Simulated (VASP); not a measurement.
# AgCl (Fm-3m) in VASP: single point with PBEsol

Aim: the single point of AgCl with PBEsol.

All numbers are computed with VASP 6.6.1; they aren't measurements. Logs are shortened: lines on timing, memory, paths and dates and some standing lists are left out, and cuts for length are marked.

**The experiment to reproduce.**

From a printed reference work, data compilation, for a bulk crystal of AgCl: band gap 3.249 eV (indirect).

The runs below are set against these values where they give the same quantity.

## 1. Starting point

Symmetry: Fm-3m, No. 225, cubic system. Conventional cell: a = 5.597 Å, b = 5.597 Å, c = 5.597 Å, α = 90.00°, β = 90.00°, γ = 90.00°. Ag (site symmetry m-3m) is surrounded by 6 Cl at 2.80 Å. Cl (site symmetry m-3m) is surrounded by 6 Ag at 2.80 Å.

The cell is a database's computed one.

## 2. Single point, PBEsol

Contents of INCAR:

```
ALGO = Normal ; EDIFF = 1E-6
ENCUT = 520 ; GGA = PS
ISIF = 2 ; ISMEAR = 0
LASPH = T ; LCHARG = F
LREAL = F ; LWAVE = F
NBANDS = 16 ; NELM = 100
PREC = Accurate ; SIGMA = 0.1
```

Contents of KPOINTS:

```
k-points
0
Gamma
  6 6 6
```

Contents of POSCAR:

```
AgCl
1.0
    0.0000000000      2.7985000000      2.7985000000
    2.7985000000      0.0000000000      2.7985000000
    2.7985000000      2.7985000000      0.0000000000
Ag Cl
1 1
Direct
    0.0000000000      0.0000000000      0.0000000000
    0.5000000000      0.5000000000      0.5000000000
```

Potentials or basis: VASP PAW PBE potentials, release 64 (Ag, Cl).

Run with:

```
$ cat potpaw_PBE.64/Ag/POTCAR potpaw_PBE.64/Cl/POTCAR > POTCAR
$ mpirun -np 1 vasp_std > vasp.out
```

OUTCAR:

```text
EDIFF = 1E-6
   ENCUT = 520
   GGA = PS
   ISIF = 2
   ISMEAR = 0
   LASPH = T
   LREAL = F
   NELM = 100
   PREC = Accurate

 ion  position               nearest neighbor table
   1  0.000  0.000  0.000-   2 2.80   2 2.80   2 2.80   2 2.80   2 2.80   2 2.80
   2  0.500  0.500  0.500-   1 2.80   1 2.80   1 2.80   1 2.80   1 2.80   1 2.80

  LATTYP: Found a face centered cubic cell.
 ALAT       =     5.5970000000

  Lattice vectors:

 A1 = (   0.0000000000,   2.7985000000,   2.7985000000)
 A2 = (   2.7985000000,   0.0000000000,   2.7985000000)
 A3 = (   2.7985000000,   2.7985000000,   0.0000000000)

Analysis of symmetry for initial positions (statically):
=====================================================================
 Subroutine PRICEL returns:
 Original cell was already a primitive cell.

 Routine SETGRP: Setting up the symmetry group for a
 face centered cubic supercell.

 Subroutine GETGRP returns: Found 48 space group operations
 (whereof 48 operations were pure point group operations)
 out of a pool of 48 trial point group operations.

The static configuration has the point symmetry O_h .

Analysis of symmetry for dynamics (positions and initial velocities):
=====================================================================
 Subroutine PRICEL returns:
 Original cell was already a primitive cell.

 Routine SETGRP: Setting up the symmetry group for a
 face centered cubic supercell.

 Subroutine GETGRP returns: Found 48 space group operations
 (whereof 48 operations were pure point group operations)
 out of a pool of 48 trial point group operations.

The dynamic configuration has the point symmetry O_h .

 Subroutine INISYM returns: Found 48 space group operations
 (whereof 48 operations are pure point group operations),
 and found     1 'primitive' translations

----------------------------------------------------------------------------------------

                                     Primitive cell

  volume of cell :      43.8335

  direct lattice vectors                    reciprocal lattice vectors
     0.000000000  2.798500000  2.798500000    -0.178667143  0.178667143  0.178667143
     2.798500000  0.000000000  2.798500000     0.178667143 -0.178667143  0.178667143
     2.798500000  2.798500000  0.000000000     0.178667143  0.178667143 -0.178667143

  length of vectors
     3.957676654  3.957676654  3.957676654     0.309460570  0.309460570  0.309460570

  position of ions in fractional coordinates (direct lattice)
[... 70 lines left out ...]
   EDIFF  = 0.1E-05   stopping-criterion for ELM
   LREAL  =      F    real-space projection
   EDIFFG = 0.1E-04   stopping-criterion for IOM
   NSW    =      0    number of steps for IOM
   IBRION =     -1    ionic relax: 0-MD 1-quasi-New 2-CG
   NFREE  =      0    steps in history (QN), initial steepest desc. (CG)
   ISIF   =      2    stress and relaxation
   ISYM   =      2    0-nonsym 1-usesym 2-fastsym
   POTIM  = 0.5000    time-step for ionic-motion
   TEBEG  =    0.0;   TEEND  =   0.0 temperature during run
   PSTRESS=    0.0 pullay stress
   NELECT =      18.0000    total number of electrons
   NUPDOWN=      -1.0000    fix difference up-down
   EMIN   =  10.00;   EMAX   =-10.00  energy-range for DOS
   EFERMI =   0.00;   METHOD = LEGACY
   ISMEAR =     0;   SIGMA  =   0.10  broadening in eV -4-tet -1-fermi 0-gaus
   EFERMI_NEDOS =   21; number of points for ismear=-14 and -15
   IALGO  =     38    algorithm
   IMIX   =      4    mixing-type and parameters
     AMIX     =   0.40;   BMIX     =  1.00
     AMIX_MAG =   1.60;   BMIX_MAG =  1.00
  volume/ion in A,a.u.               =      21.92       147.90
  Fermi-wavevector in a.u.,A,eV,Ry     =   1.216831  2.299478 20.145851  1.480678
  Thomas-Fermi vector in A             =   2.352172
   LORBIT       =      0    0 simple, 1 ext, 2 COOP (PROOUT), +10 PAW based schemes
   GGA     = PS    functional components
   LHFCALC =     F    Hartree Fock is set to
   AEXX    =    0.0000 exact exchange contribution
   IVDW    =     0    specifies the selected vdW correction
   LEPSILON=     F    determine dielectric tensor
   LRPA    =     F    only Hartree local field effects (RPA)
 non-spin polarized calculation
 Gauss-broadening in eV      SIGMA  =   0.10
  energy-cutoff  :      520.00
  volume of cell :       43.83
 maximum number of plane-waves:      1243
 NGX is ok and might be reduce to    30
   NGX = 15   NGY = 15   NGZ = 15

 number of electron      17.9999998 magnetization

 Free energy of the ion-electron system (eV)
  ---------------------------------------------------
  ext. energy  EPLUGINS =         0.00000000
  ---------------------------------------------------
  free energy    TOTEN  =        -6.01712248 eV

  energy without entropy =       -6.01712247  energy(sigma->0) =       -6.01712247

 E-fermi :   3.7557     XC(G=0): -10.0731

 val. band max:        3.3723262456   @ k =   0.5000   0.0000   0.0000
 cond. band min:       4.1115413316   @ k =   0.0000   0.0000   0.0000
 fundamental gap:      0.7392150860
 Fermi energy:         3.7556595502

 k-point     1 :       0.0000    0.0000    0.0000
  band No.  band energies     occupation
      1     -11.5892      2.00000
      2       1.0059      2.00000
      3       1.0059      2.00000
      4       1.0059      2.00000
      5       1.0435      2.00000
      6       1.0435      2.00000
[... 281 lines left out ...]
      3      -0.5027      2.00000
      4      -0.2116      2.00000
      5       1.2690      2.00000
      6       1.4513      2.00000
[... 8 lines left out ...]
     15      17.5312      0.00000
     16      18.4966      0.00000

------------------------ aborting loop because EDIFF is reached ----------------------------------------

  FORCE on cell =-STRESS in cart. coord.  units (eV):
  Direction    XX          YY          ZZ          XY          YZ          ZX
  --------------------------------------------------------------------------------------
  -------------------------------------------------------------------------------------
  Total       -1.0361165     -1.0361165     -1.0361165     -0.0000000     -0.0000000      0.0000000
  in kB      -37.8715648    -37.8715648    -37.8715648     -0.0000000     -0.0000000      0.0000000
  external PRESSURE =     -37.8715648 kB  Pullay stress =       0.0000000 kB

 VOLUME and BASIS-vectors are now :
 -----------------------------------------------------------------------------
  energy-cutoff  :      520.00
  volume of cell :       43.83
      direct lattice vectors                 reciprocal lattice vectors
     0.000000000  2.798500000  2.798500000    -0.178667143  0.178667143  0.178667143
     2.798500000  0.000000000  2.798500000     0.178667143 -0.178667143  0.178667143
     2.798500000  2.798500000  0.000000000     0.178667143  0.178667143 -0.178667143

 POSITION                                       TOTAL-FORCE (eV/Angst)
 -----------------------------------------------------------------------------------
      0.00000      0.00000      0.00000         0.000000      0.000000      0.000000
      2.79850      2.79850      2.79850         0.000000      0.000000     -0.000000
 -----------------------------------------------------------------------------------
    total drift:                               -0.000000      0.000000      0.000000

  FREE ENERGIE OF THE ION-ELECTRON SYSTEM (eV)
  ---------------------------------------------------
  free  energy   TOTEN  =        -6.0171224754 eV

  energy  without entropy=       -6.0171224737  energy(sigma->0) =       -6.01712247
```

Run time: 8.6 s. Hardware: 1 thread of Intel Xeon Platinum 8488C (Sapphire Rapids), shared host; peak memory 0.17 GiB.

Results:

```
Free energy            : -6.0171 eV
Pressure               : -3.8 GPa
Band gap on the k mesh : 0.74 eV, indirect (least direct gap 2.96 eV)
```

Levels at points of the mesh, in eV from the valence-band top:
```tsv
k point	band 6	band 7	band 8	band 9	band 10	band 11	band 12	band 13
(0.00, 0.00, 0.00)	-2.33	-2.22	-2.22	-2.22	0.74	10.75	10.75	10.75
(0.50, 0.00, 0.00)	-2.02	-1.71	0.00	0.00	4.11	6.29	7.58	7.58
(0.50, 0.50, 0.00)	-2.15	-1.90	-1.90	-1.84	2.28	7.89	8.37	11.21
```

Caveat: the PAW data sets were made with another functional, which shifts forces and pressure a little.

## 3. Against experiment

Step 2. A measured gap of AgCl is 3.249 eV (indirect; a printed reference work, data compilation); the calculated 0.74 eV misses it by -2.51 eV. So large a miss can be the level of theory's own, or it may mean another phase, state or a wrong row. Spin-orbit coupling on Ag is left out. The value is that of PBEsol on a finite k mesh, which can miss the band edges, without temperature or zero-point motion. Semilocal functionals fall short of measured gaps as a rule. The cell is a database's relaxed one, not the measured one, which moves gaps too.
